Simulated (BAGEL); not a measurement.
# A workflow on CH2F2 (difluoromethane)

Aim: a series of 15 runs (B3LYP/cc-pVDZ, RI-MP2/cc-pVDZ) of CH2F2. 

The results are computed with BAGEL 1.2.2.

1 further run of the same task is left out (set aside as unsound or not needed).

**Experimental background.**

Difluoromethane is a near-prolate asymmetric top, and its rotational constants are A = 1.639, B = 0.354 and C = 0.309 cm⁻¹ [4]. Compiled values of the gas-phase electric dipole moment are 1.97 D [8], 1.978 D [9] and 6.54 × 10⁻³⁰ C m [7]; the last is an older value and, once converted, slightly below the other two.

Three ground-state vibrational wavenumbers come from an older compilation: 1508 cm⁻¹ for the CH₂ deformation ν₂, 1079 cm⁻¹ for the C–F stretch ν₃ and 532 cm⁻¹ for the CF₂ deformation ν₄ [12]. The ν₃ value is unusual, since this fundamental is normally placed near 1110 cm⁻¹.

The standard enthalpy of formation of the gas is given as −452.2 kJ/mol [5] and −452.3 kJ/mol [6]. An older compiled value, −106.3 kcal/mol [2], is less negative by about 7 kJ/mol. The atomization enthalpy of 420.1 kcal/mol [2] probably rests on that older value and would then be slightly too low. A static calculation leaves out the zero-point energy, roughly 20 kcal/mol, and so gives a larger atomization energy than the measured enthalpy.

The first ionisation energy is 12.71 eV [10]. Dissociative photoionization to CHF₂⁺ and a hydrogen atom has a 0 K onset of 13.060 ± 0.015 eV [1]. The C 1s binding energy, from X-ray photoelectron spectroscopy of the gas, is 296.4 ± 0.2 eV [3].

In the vacuum-ultraviolet absorption spectrum, the first band is centred on 9.28 eV, a value quoted from earlier work that compared absorption with fluorescence [11]. The second band, recorded with synchrotron radiation on commercial gas at room temperature, is most intense at 10.285 eV, above its apparent onset; it is assigned to a Rydberg state with n = 3, whereas the first band is described as largely valence in character [11]. In a reanalysed earlier spectrum, a peak at 11.732 eV is assigned, with the help of a calculation, to the 3¹B₁ valence state, which accounts for some of the peaks in the third band but not for its whole range [11]. The most intense band of the spectrum, also from earlier data, is about 2 eV wide with a broad maximum near 15.7 eV; it overlaps the band before it and is held to contain both valence and Rydberg states, so the maximum is not the energy of a single transition [11].

Sources

[1] a printed reference work, on dissociative photoionization thermochemistry of fluorinated ethenes
[2] a printed reference work, on atomization energies and formation heats of organic molecules
[3] a printed reference work, on core-level binding energies of small gas molecules
[4] a printed reference work, on rotational constants, vibrational frequencies and rotation barriers of molecules
[5] a printed reference work, on standard thermodynamic properties of carbon compounds
[6] a printed reference work, on standard thermodynamic properties of chemical substances
[7] a printed reference work, on molecular polarisabilities and hyperpolarisabilities of small molecules
[8] a printed reference work, on gas-phase electric dipole moments of small molecules
[9] a printed reference work, on electric dipole moments of small molecules
[10] a printed reference work, on gas-phase proton affinities and ionisation energies
[11] "The valence and Rydberg states of difluoromethane: A combined experimental vacuum ultraviolet spectrum absorption and theoretical study by ab initio configuration interaction and density functional computations" (2023, arXiv:2307.13354)
[12] a printed reference work, on photoelectron spectra of fluoromethanes and halogenated ethane

The runs below aren't set against these values.

## Step 1: The molecule

CH2F2 has 5 atoms, charge 0, and is taken as a singlet. SMILES: `FCF`. One bond was lengthened or shortened from a relaxed shape.

Bond lengths: F1–C2 1.351 Å, C2–F3 1.149 Å, C2–H4 1.093 Å, C2–H5 1.094 Å. Angles: F1–C2–F3 108.6°, F1–C2–H4 108.8°, F1–C2–H5 108.8°, F3–C2–H4 108.8°, F3–C2–H5 108.8°, H4–C2–H5 113.0°.

## Step 2: The energy at B3LYP/cc-pVDZ (density fitting with svp-jkfit) (run 1)

dft.json reads:

```json
{ "bagel" : [

{
  "title" : "molecule",
  "basis" : "cc-pvdz.json",
  "df_basis" : "svp-jkfit",
  "angstrom" : "true",
  "geometry" : [
    { "atom" : "F", "xyz" : [   -0.911212,    0.166851,    0.817646 ] },
    { "atom" : "C", "xyz" : [    0.172188,   -0.041249,    0.037046 ] },
    { "atom" : "F", "xyz" : [    1.090500,   -0.179200,    0.713200 ] },
    { "atom" : "H", "xyz" : [    0.019388,   -0.957249,   -0.540154 ] },
    { "atom" : "H", "xyz" : [    0.327388,    0.839851,   -0.591754 ] }
  ]
},
{
  "title" : "ks",
  "xc_func" : "b3lyp"
},
{
  "title" : "print",
  "file" : "orbitals.molden",
  "orbitals" : "true"
}

]}
```

The basis set cc-pVDZ is read from a file made from the Basis Set Exchange's data (not shown).

On the command line:

```sh
$ BAGEL_NUM_THREADS=1 BAGEL dft.json > dft.out
```

The log of the run:

```text
* using 1 threads per process

  ===============================================================
  ===============================================================

  *** Geometry ***

  { "atom" : "F", "xyz" : [     -1.721941,      0.315303,      1.545127 ] },
  { "atom" : "C", "xyz" : [      0.325388,     -0.077949,      0.070007 ] },
  { "atom" : "F", "xyz" : [      2.060746,     -0.338639,      1.347753 ] },
  { "atom" : "H", "xyz" : [      0.036638,     -1.808938,     -1.020743 ] },
  { "atom" : "H", "xyz" : [      0.618674,      1.587088,     -1.118253 ] },

  Number of auxiliary basis functions:      265

  Since a DF basis is specified, we compute 2- and 3-index integrals:
    o Being stored without compression. Storage requirement is 0.006 GB

  Number of basis functions:       52
  Number of electrons      :       26

    * METHOD: MOLECULE                             0.05

  *** Kohn-Sham DFT ***

    * Removing 7865 points whose weight is below 1.00e-10
    * Grid points: 66665

  === Nuclear Repulsion ===
    83.1941744026

       - DIIS with orbital gradients will be used.

  === KS iteration (b3lyp / cc-pvdz.json) ===
      0       -219.49938219          0.14767378           0.10
      1       -203.40972226          0.30593017           0.08
      2       -222.09598785          0.15933269           0.07
      3       -236.22853020          0.11349179           0.07
      4       -238.50154293          0.04463311           0.07
      5       -238.70749733          0.03367040           0.07
      6       -238.88794813          0.01437836           0.07
      7       -238.93364000          0.00384733           0.07
      8       -238.93805791          0.00029399           0.07
      9       -238.93808196          0.00002353           0.07
     10       -238.93808207          0.00000429           0.07
     11       -238.93808207          0.00000117           0.07
     12       -238.93808207          0.00000063           0.09
     13       -238.93808207          0.00000016           0.08
     14       -238.93808207          0.00000002           0.07
     15       -238.93808207          0.00000001           0.07
    * SCF iteration converged.

    * Permanent dipole moment:
           (   -0.335591,     0.070822,     0.460834) a.u.

    * METHOD: KS                                   1.41

    * METHOD: PRINT                                0.01

  ===============================================================
```

Wall time 1.7 s (1 thread of Arm Neoverse V2, shared host); peak memory 0.18 GiB.

## Step 3: Bond 3-2 at 1.351 A: the energy at RI-MP2/cc-pVDZ (density fitting with svp-jkfit) (run 2)

calc.json reads:

```json
{ "bagel": [

{
  "title": "molecule",
  "basis": "cc-pvdz.json",
  "df_basis": "svp-jkfit",
  "angstrom": true,
  "geometry": [
    { "atom": "F", "xyz": [      -1.073337,       0.191206,       0.698272 ] },
    { "atom": "C", "xyz": [       0.010063,      -0.016894,      -0.082328 ] },
    { "atom": "F", "xyz": [       1.090500,      -0.179200,       0.713200 ] },
    { "atom": "H", "xyz": [      -0.142737,      -0.932894,      -0.659528 ] },
    { "atom": "H", "xyz": [       0.165263,       0.864206,      -0.711128 ] }
  ]
},

{
  "title": "hf"
},

{
  "title": "mp2",
  "ncore": 3
}

]}
```

The basis set cc-pVDZ is read from a file made from the Basis Set Exchange's data (not shown).

On the command line:

```sh
$ BAGEL_NUM_THREADS=1 BAGEL calc.json > calc.out
```

The log of the run:

```text
* using 1 threads per process

  ===============================================================
  ===============================================================

  *** Geometry ***

  { "atom" : "F", "xyz" : [     -2.028313,      0.361327,      1.319543 ] },
  { "atom" : "C", "xyz" : [      0.019016,     -0.031925,     -0.155577 ] },
  { "atom" : "F", "xyz" : [      2.060746,     -0.338639,      1.347753 ] },
  { "atom" : "H", "xyz" : [     -0.269734,     -1.762914,     -1.246327 ] },
  { "atom" : "H", "xyz" : [      0.312302,      1.633113,     -1.343837 ] },

  Number of auxiliary basis functions:      265

  Since a DF basis is specified, we compute 2- and 3-index integrals:
    o Being stored without compression. Storage requirement is 0.006 GB

  Number of basis functions:       52
  Number of electrons      :       26

    * METHOD: MOLECULE                             0.05

  *** RHF ***

  === Nuclear Repulsion ===
    77.4670474358

      * DIIS with orbital gradients will be used.

  === RHF iteration (cc-pvdz.json) ===
      0       -237.77488693          0.01939730           0.01
      1       -237.86796648          0.01310166           0.01
      2       -237.91061624          0.00137636           0.01
      3       -237.91137307          0.00025214           0.01
      4       -237.91139556          0.00007612           0.01
      5       -237.91139900          0.00002390           0.01
      6       -237.91139934          0.00000360           0.01
      7       -237.91139934          0.00000083           0.01
      8       -237.91139935          0.00000021           0.01
      9       -237.91139935          0.00000003           0.01
     10       -237.91139935          0.00000001           0.01
    * SCF iteration converged.

    * Permanent dipole moment:
           (   -0.001547,     0.025147,     0.864809) a.u.

    * METHOD: HF                                   0.13

  *** RHF ***

  === Nuclear Repulsion ===
    77.4670474358

      * DIIS with orbital gradients will be used.

  === RHF iteration (cc-pvdz.json) ===
      0       -237.91139935          0.00000000           0.01
    * SCF iteration converged.

    * Permanent dipole moment:
           (   -0.001547,     0.025147,     0.864809) a.u.

  === DF-MP2 calculation ===

    * freezing 3 orbitals
    * 3-index integral transformation done
    * assembly done

      MP2 correlation energy:   -0.5105261557      0.01

      MP2 total energy:       -238.4219255007

    * METHOD: MP2                                  0.03

  ===============================================================
```

Wall time 0.42 s (1 thread of Arm Neoverse V2, shared host); peak memory 0.14 GiB.

Run 3 isn't shown in full; the table further down has it.

## Step 4: Bond 3-2 at 1.554 A: the energy at RI-MP2/cc-pVDZ (density fitting with svp-jkfit) (run 4)

input.json reads:

```json
{ "bagel" : [

{
  "title" : "molecule",
  "basis" : "cc-pvdz.json",
  "df_basis" : "svp-jkfit",
  "angstrom" : true,
  "geometry" : [
    { "atom" : "F", "xyz" : [   -1.235383,    0.215548,    0.578958 ] },
    { "atom" : "C", "xyz" : [   -0.151983,    0.007448,   -0.201642 ] },
    { "atom" : "F", "xyz" : [    1.090500,   -0.179200,    0.713200 ] },
    { "atom" : "H", "xyz" : [   -0.304783,   -0.908552,   -0.778842 ] },
    { "atom" : "H", "xyz" : [    0.003217,    0.888548,   -0.830442 ] }
  ]
},
{ "title" : "hf", "charge" : 0 },
{ "title" : "mp2", "charge" : 0, "ncore" : 3 }

]}
```

The basis set cc-pVDZ is read from a file made from the Basis Set Exchange's data (not shown).

On the command line:

```sh
$ BAGEL_NUM_THREADS=1 BAGEL input.json > input.out
```

The log of the run:

```text
* using 1 threads per process

  ===============================================================
  ===============================================================

  *** Geometry ***

  { "atom" : "F", "xyz" : [     -2.334536,      0.407327,      1.094072 ] },
  { "atom" : "C", "xyz" : [     -0.287206,      0.014075,     -0.381048 ] },
  { "atom" : "F", "xyz" : [      2.060746,     -0.338639,      1.347753 ] },
  { "atom" : "H", "xyz" : [     -0.575956,     -1.716914,     -1.471798 ] },
  { "atom" : "H", "xyz" : [      0.006079,      1.679112,     -1.569308 ] },

  Number of auxiliary basis functions:      265

  Since a DF basis is specified, we compute 2- and 3-index integrals:
    o Being stored without compression. Storage requirement is 0.006 GB

  Number of basis functions:       52
  Number of electrons      :       26

    * METHOD: MOLECULE                             0.05

  *** RHF ***

  === Nuclear Repulsion ===
    72.9374451789

      * DIIS with orbital gradients will be used.

  === RHF iteration (cc-pvdz.json) ===
      0       -237.71699298          0.02203995           0.01
      1       -237.81720750          0.01611525           0.01
      2       -237.88380192          0.00158545           0.01
      3       -237.88489526          0.00046916           0.01
      4       -237.88497624          0.00017389           0.01
      5       -237.88499379          0.00004923           0.01
      6       -237.88499528          0.00001938           0.01
      7       -237.88499545          0.00000641           0.01
      8       -237.88499546          0.00000245           0.01
      9       -237.88499547          0.00000061           0.01
     10       -237.88499547          0.00000026           0.01
     11       -237.88499547          0.00000009           0.01
     12       -237.88499547          0.00000003           0.01
     13       -237.88499547          0.00000001           0.01
     14       -237.88499547          0.00000000           0.01
    * SCF iteration converged.

    * Permanent dipole moment:
           (    0.328256,    -0.024996,     1.087421) a.u.

    * METHOD: HF                                   0.18

  *** RHF ***

  === Nuclear Repulsion ===
    72.9374451789

      * DIIS with orbital gradients will be used.

  === RHF iteration (cc-pvdz.json) ===
      0       -237.88499547          0.00000000           0.01
    * SCF iteration converged.

    * Permanent dipole moment:
           (    0.328256,    -0.024996,     1.087421) a.u.

  === DF-MP2 calculation ===

    * freezing 3 orbitals
    * 3-index integral transformation done
    * assembly done

      MP2 correlation energy:   -0.5184403551      0.01

      MP2 total energy:       -238.4034358215

    * METHOD: MP2                                  0.03

  ===============================================================
```

It took 0.48 s on 1 thread of Arm Neoverse V2, shared host; peak memory 0.14 GiB.

Runs 5 to 14 aren't shown in full; the table further down has their settings and results.

## Step 5: Bond 3-2 at 3.784 A: a single-point energy at B3LYP/cc-pVDZ (density fitting with svp-jkfit) (run 15)

dft.json reads:

```json
{ "bagel": [

{
  "title": "molecule",
  "basis": "cc-pvdz.json",
  "df_basis": "svp-jkfit",
  "angstrom": true,
  "geometry": [
    { "atom": "F", "xyz": [   -3.018045,    0.483344,   -0.733618 ] },
    { "atom": "C", "xyz": [   -1.934645,    0.275244,   -1.514218 ] },
    { "atom": "F", "xyz": [    1.090500,   -0.179200,    0.713200 ] },
    { "atom": "H", "xyz": [   -2.087445,   -0.640756,   -2.091418 ] },
    { "atom": "H", "xyz": [   -1.779445,    1.156344,   -2.143018 ] }
  ]
},
{ "title": "ks", "xc_func": "b3lyp" },
{ "title": "print", "file": "orbitals.molden", "orbitals": true }

]}
```

The basis set cc-pVDZ is read from a file made from the Basis Set Exchange's data (not shown).

On the command line:

```sh
$ BAGEL_NUM_THREADS=1 BAGEL dft.json > dft.out
```

The log of the run:

```text
* using 1 threads per process

  ===============================================================
  ===============================================================

  *** Geometry ***

  { "atom" : "F", "xyz" : [     -5.703278,      0.913388,     -1.386337 ] },
  { "atom" : "C", "xyz" : [     -3.655949,      0.520136,     -2.861457 ] },
  { "atom" : "F", "xyz" : [      2.060746,     -0.338639,      1.347753 ] },
  { "atom" : "H", "xyz" : [     -3.944699,     -1.210853,     -3.952207 ] },
  { "atom" : "H", "xyz" : [     -3.362664,      2.185173,     -4.049717 ] },

  Number of auxiliary basis functions:      265

  Since a DF basis is specified, we compute 2- and 3-index integrals:
    o Being stored without compression. Storage requirement is 0.006 GB

  Number of basis functions:       52
  Number of electrons      :       26

    * METHOD: MOLECULE                             0.05

  *** Kohn-Sham DFT ***

    * Removing 5602 points whose weight is below 1.00e-10
    * Grid points: 68928

  === Nuclear Repulsion ===
    51.5345063955

       - DIIS with orbital gradients will be used.

  === KS iteration (b3lyp / cc-pvdz.json) ===
      0       -221.54029985          0.12715771           0.11
      1       -200.41336547          0.28351702           0.09
      2       -213.11528298          0.10790157           0.09
      3       -203.12952356          0.15808040           0.09
      4       -238.06254393          0.03982142           0.09
      5       -223.79662504          0.06631084           0.08
      6       -238.48851653          0.01901542           0.08
      7       -237.82589558          0.02543633           0.08
      8       -238.46029393          0.02048357           0.08
      9       -238.52875755          0.01355307           0.08
[... 33 lines of this table left out ...]
     43       -238.74494938          0.00000010           0.09
     44       -238.74494938          0.00000005           0.12
     45       -238.74494938          0.00000006           0.09
     46       -238.74494938          0.00000000           0.09
    * SCF iteration converged.

    * Permanent dipole moment:
           (    1.856388,    -0.265092,     1.846831) a.u.

    * METHOD: KS                                   4.40

    * METHOD: PRINT                                0.01

  ===============================================================
```

Run time: 4.8 s. Hardware: 1 thread of Arm Neoverse V2, shared host; peak memory 0.19 GiB.

## Step 6: Overview of the runs

| run | level | frozen core orbitals | partner | energy (Eh) | dipole moment (D) | HOMO energy (eV) | LUMO energy (eV) | wall time |
| --- | --- | --- | --- | --- | --- | --- | --- | --- |
| 1 | B3LYP/cc-pVDZ (density fitting with svp-jkfit) | – | bond 3-2 at 1.149 A | -238.938082 | 1.46 | -8.61 | 2.07 | 1.7 s |
| 2 | RI-MP2/cc-pVDZ (density fitting with svp-jkfit) | 3 | bond 3-2 at 1.351 A | -238.421926 | – | – | – | 0.42 s |
| 3 | B3LYP/cc-pVDZ (density fitting with svp-jkfit) | – | bond 3-2 at 1.351 A | -238.989181 | 1.75 | -9.21 | 1.88 | 1.9 s |
| 4 | RI-MP2/cc-pVDZ (density fitting with svp-jkfit) | 3 | bond 3-2 at 1.554 A | -238.403436 | – | – | – | 0.48 s |
| 5 | B3LYP/cc-pVDZ (density fitting with svp-jkfit) | – | bond 3-2 at 1.554 A | -238.972367 | 2.33 | -9.48 | 0.98 | 2.3 s |
| 6 | RI-MP2/cc-pVDZ (density fitting with svp-jkfit) | 3 | bond 3-2 at 1.824 A | -238.352458 | – | – | – | 0.54 s |
| 7 | B3LYP/cc-pVDZ (density fitting with svp-jkfit) | – | bond 3-2 at 1.824 A | -238.925084 | 3.16 | -9.06 | -1.74 | 2 s |
| 8 | RI-MP2/cc-pVDZ (density fitting with svp-jkfit) | 3 | bond 3-2 at 2.162 A | -238.290234 | – | – | – | 0.56 s |
| 9 | B3LYP/cc-pVDZ (density fitting with svp-jkfit) | – | bond 3-2 at 2.162 A | -238.867778 | 4.09 | -8.34 | -3.67 | 2.3 s |
| 10 | RI-MP2/cc-pVDZ (density fitting with svp-jkfit) | 3 | bond 3-2 at 2.568 A | -238.233736 | – | – | – | 0.55 s |
| 11 | B3LYP/cc-pVDZ (density fitting with svp-jkfit) | – | bond 3-2 at 2.568 A | -238.816434 | 4.97 | -7.85 | -4.88 | 2.4 s |
| 12 | RI-MP2/cc-pVDZ (density fitting with svp-jkfit) | 3 | bond 3-2 at 3.108 A | -238.189067 | – | – | – | 0.62 s |
| 13 | B3LYP/cc-pVDZ (density fitting with svp-jkfit) | – | bond 3-2 at 3.108 A | -238.772955 | 5.82 | -7.59 | -5.67 | 2.7 s |
| 14 | RI-MP2/cc-pVDZ (density fitting with svp-jkfit) | 3 | bond 3-2 at 3.784 A | -238.175634 | – | – | – | 0.7 s |
| 15 | B3LYP/cc-pVDZ (density fitting with svp-jkfit) | – | bond 3-2 at 3.784 A | -238.744949 | 6.69 | -7.20 | -6.08 | 4.8 s |

## Step 7: Summary of results

| quantity | value |
| --- | --- |
| bond 3-2 at 3.784 A, run 15: total energy | -238.74495 Eh |
| bond 3-2 at 3.784 A, run 15: dipole moment | 6.69 D |
| bond 3-2 at 3.784 A, run 15: HOMO energy | -7.20 eV |
| bond 3-2 at 3.784 A, run 15: LUMO energy | -6.08 eV |
| bond 3-2 at 3.784 A, run 15: HOMO–LUMO gap | 1.12 eV |

In runs 10, 11, 12, 13, 14, 15 a closed-shell determinant meets a far-stretched bond, which it describes badly. All runs together took 24 s, the longest 4.8 s.
